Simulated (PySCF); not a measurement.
# CH2F2 (difluoromethane) at B3LYP/STO-3G

What is the vertical singlet–triplet gap of CH2F2 (difluoromethane) at B3LYP/STO-3G? Input form: a Python script.

The calculation is run with PySCF 2.14.0.

9 further runs of the same task are left out: 3 that didn't finish, 6 set aside as unsound or not needed.

**What is known from experiment.**

Difluoromethane is a near-prolate asymmetric top, and its rotational constants are A = 1.639, B = 0.354 and C = 0.309 cm⁻¹ [4]. Compiled values of the gas-phase electric dipole moment are 1.97 D [8], 1.978 D [9] and 6.54 × 10⁻³⁰ C m [7]; the last is an older value and, once converted, slightly below the other two.

Three ground-state vibrational wavenumbers come from an older compilation: 1508 cm⁻¹ for the CH₂ deformation ν₂, 1079 cm⁻¹ for the C–F stretch ν₃ and 532 cm⁻¹ for the CF₂ deformation ν₄ [12]. The ν₃ value is unusual, since this fundamental is normally placed near 1110 cm⁻¹.

The standard enthalpy of formation of the gas is given as −452.2 kJ/mol [5] and −452.3 kJ/mol [6]. An older compiled value, −106.3 kcal/mol [2], is less negative by about 7 kJ/mol. The atomization enthalpy of 420.1 kcal/mol [2] probably rests on that older value and would then be slightly too low. A static calculation leaves out the zero-point energy, roughly 20 kcal/mol, and so gives a larger atomization energy than the measured enthalpy.

The first ionisation energy is 12.71 eV [10]. Dissociative photoionization to CHF₂⁺ and a hydrogen atom has a 0 K onset of 13.060 ± 0.015 eV [1]. The C 1s binding energy, from X-ray photoelectron spectroscopy of the gas, is 296.4 ± 0.2 eV [3].

In the vacuum-ultraviolet absorption spectrum, the first band is centred on 9.28 eV, a value quoted from earlier work that compared absorption with fluorescence [11]. The second band, recorded with synchrotron radiation on commercial gas at room temperature, is most intense at 10.285 eV, above its apparent onset; it is assigned to a Rydberg state with n = 3, whereas the first band is described as largely valence in character [11]. In a reanalysed earlier spectrum, a peak at 11.732 eV is assigned, with the help of a calculation, to the 3¹B₁ valence state, which accounts for some of the peaks in the third band but not for its whole range [11]. The most intense band of the spectrum, also from earlier data, is about 2 eV wide with a broad maximum near 15.7 eV; it overlaps the band before it and is held to contain both valence and Rydberg states, so the maximum is not the energy of a single transition [11].

Sources

[1] a printed reference work, on dissociative photoionization thermochemistry of fluorinated ethenes
[2] a printed reference work, on atomization energies and formation heats of organic molecules
[3] a printed reference work, on core-level binding energies of small gas molecules
[4] a printed reference work, on rotational constants, vibrational frequencies and rotation barriers of molecules
[5] a printed reference work, on standard thermodynamic properties of carbon compounds
[6] a printed reference work, on standard thermodynamic properties of chemical substances
[7] a printed reference work, on molecular polarisabilities and hyperpolarisabilities of small molecules
[8] a printed reference work, on gas-phase electric dipole moments of small molecules
[9] a printed reference work, on electric dipole moments of small molecules
[10] a printed reference work, on gas-phase proton affinities and ionisation energies
[11] "The valence and Rydberg states of difluoromethane: A combined experimental vacuum ultraviolet spectrum absorption and theoretical study by ab initio configuration interaction and density functional computations" (2023, arXiv:2307.13354)
[12] a printed reference work, on photoelectron spectra of fluoromethanes and halogenated ethane

The runs below aren't set against these values.

## Step 1: The structure to begin with

CH2F2 has 5 atoms, charge 0, and is taken as a singlet. As SMILES, `FCF`. The shape is that of a PBE0-D4/def2-TZVP optimisation.

Bond lengths: F1–C2 1.351 Å, C2–F3 1.351 Å, C2–H4 1.093 Å, C2–H5 1.094 Å. Angles: F1–C2–F3 108.6°, F1–C2–H4 108.8°, F1–C2–H5 108.8°, F3–C2–H4 108.8°, F3–C2–H5 108.8°, H4–C2–H5 113.0°.

## Step 2: The energy at B3LYP/STO-3G

input.py reads:

```python
# FCF
from pyscf import gto, dft

mol = gto.M(
    atom='''
F     -2.028243     0.361316     1.319596
C      0.019086    -0.031936    -0.155524
F      2.060746    -0.338639     1.347753
H     -0.269664    -1.762926    -1.246274
H      0.312372     1.633101    -1.343784
''',
    basis='sto-3g',
    unit='bohr',
    charge=0,
    spin=0,
    max_memory=1860,
    verbose=3,
)

mf = dft.RKS(mol)
mf.xc = 'b3lyp'
mf.grids.level = 5
mf.conv_tol = 1e-10
mf.kernel()
if not mf.converged:
    mf = mf.newton().run(mf.mo_coeff, mf.mo_occ)

e_final = mf.e_tot
print('E(%s) = %.9f' % ('B3LYP', e_final))
```

The run is started by

```sh
$ OMP_NUM_THREADS=1 python input.py
```

Standard output:

```text
converged SCF energy = -235.570273433799
E(B3LYP) = -235.570273434
```

Run time: 2.5 s. Hardware: 1 thread of Arm Neoverse V1, shared host; peak memory 0.19 GiB.

## Step 3: The triplet

input.py reads:

```python
from pyscf import gto, dft

molecule = gto.M(
    atom='''
F     -2.028243     0.361316     1.319596
C      0.019086    -0.031936    -0.155524
F      2.060746    -0.338639     1.347753
H     -0.269664    -1.762926    -1.246274
H      0.312372     1.633101    -1.343784
''',
    verbose=3,
    max_memory=1860,
    charge=0,
    unit='bohr',
    basis='sto-3g',
    spin=2,
)

myscf = dft.UKS(molecule)
myscf.xc = 'b3lyp'
myscf.grids.level = 5
myscf.conv_tol = 1e-10
myscf.kernel()
if not myscf.converged:
    myscf = myscf.newton().run(myscf.mo_coeff, myscf.mo_occ)

energy = myscf.e_tot
print('E(%s) = %.9f' % ('B3LYP', energy))
```

The run is started by

```sh
$ OMP_NUM_THREADS=1 python input.py
```

Standard output:

```text
WARN: HOMO 0.225788295911273 >= LUMO -0.324791962310839

WARN: HOMO 0.271748147146043 >= LUMO -0.0316834578372359

WARN: HOMO 0.270290446088772 >= LUMO -0.0828993319558191

WARN: HOMO 0.256216454766178 >= LUMO -0.0874789056511308

WARN: HOMO 0.258423745595073 >= LUMO -0.0860882745025598

WARN: HOMO 0.25953971607755 >= LUMO -0.0856241364380846

WARN: HOMO 0.259340350526061 >= LUMO -0.0858892699196485

WARN: HOMO 0.25933665151196 >= LUMO -0.0858777082818881

WARN: HOMO 0.259336145513449 >= LUMO -0.085880264792787

WARN: HOMO 0.259336212538815 >= LUMO -0.0858805831809881

WARN: HOMO 0.259336044282486 >= LUMO -0.0858807306559172

WARN: HOMO 0.259336072660603 >= LUMO -0.0858808529735633

WARN: HOMO 0.259336046175659 >= LUMO -0.0858808324403458

converged SCF energy = -235.141828053821  <S^2> = 2.0018498  2S+1 = 3.0012329
E(B3LYP) = -235.141828054
```

Wall time 5.7 s (1 thread of Arm Neoverse V1, shared host); peak memory 0.2 GiB.

## Step 4: Outcome

Level: B3LYP/STO-3G.

| quantity | value |
| --- | --- |
| singlet: total energy | -235.57027 Eh |
| singlet: dipole moment | 0.92 D |
| singlet: HOMO energy | -4.95 eV |
| singlet: LUMO energy | 9.09 eV |
| singlet: HOMO–LUMO gap | 14.04 eV |
| triplet: total energy | -235.14183 Eh |
| triplet: dipole moment | 0.04 D |
| triplet: ⟨S²⟩ | 2.002 |
| vertical energy of the triplet above the singlet | 11.659 eV |

**Reading.** At this shape the triplet lies 11.66 eV (269 kcal/mol) above the singlet. In a minimal basis such a difference can be off by several eV, whatever the method.
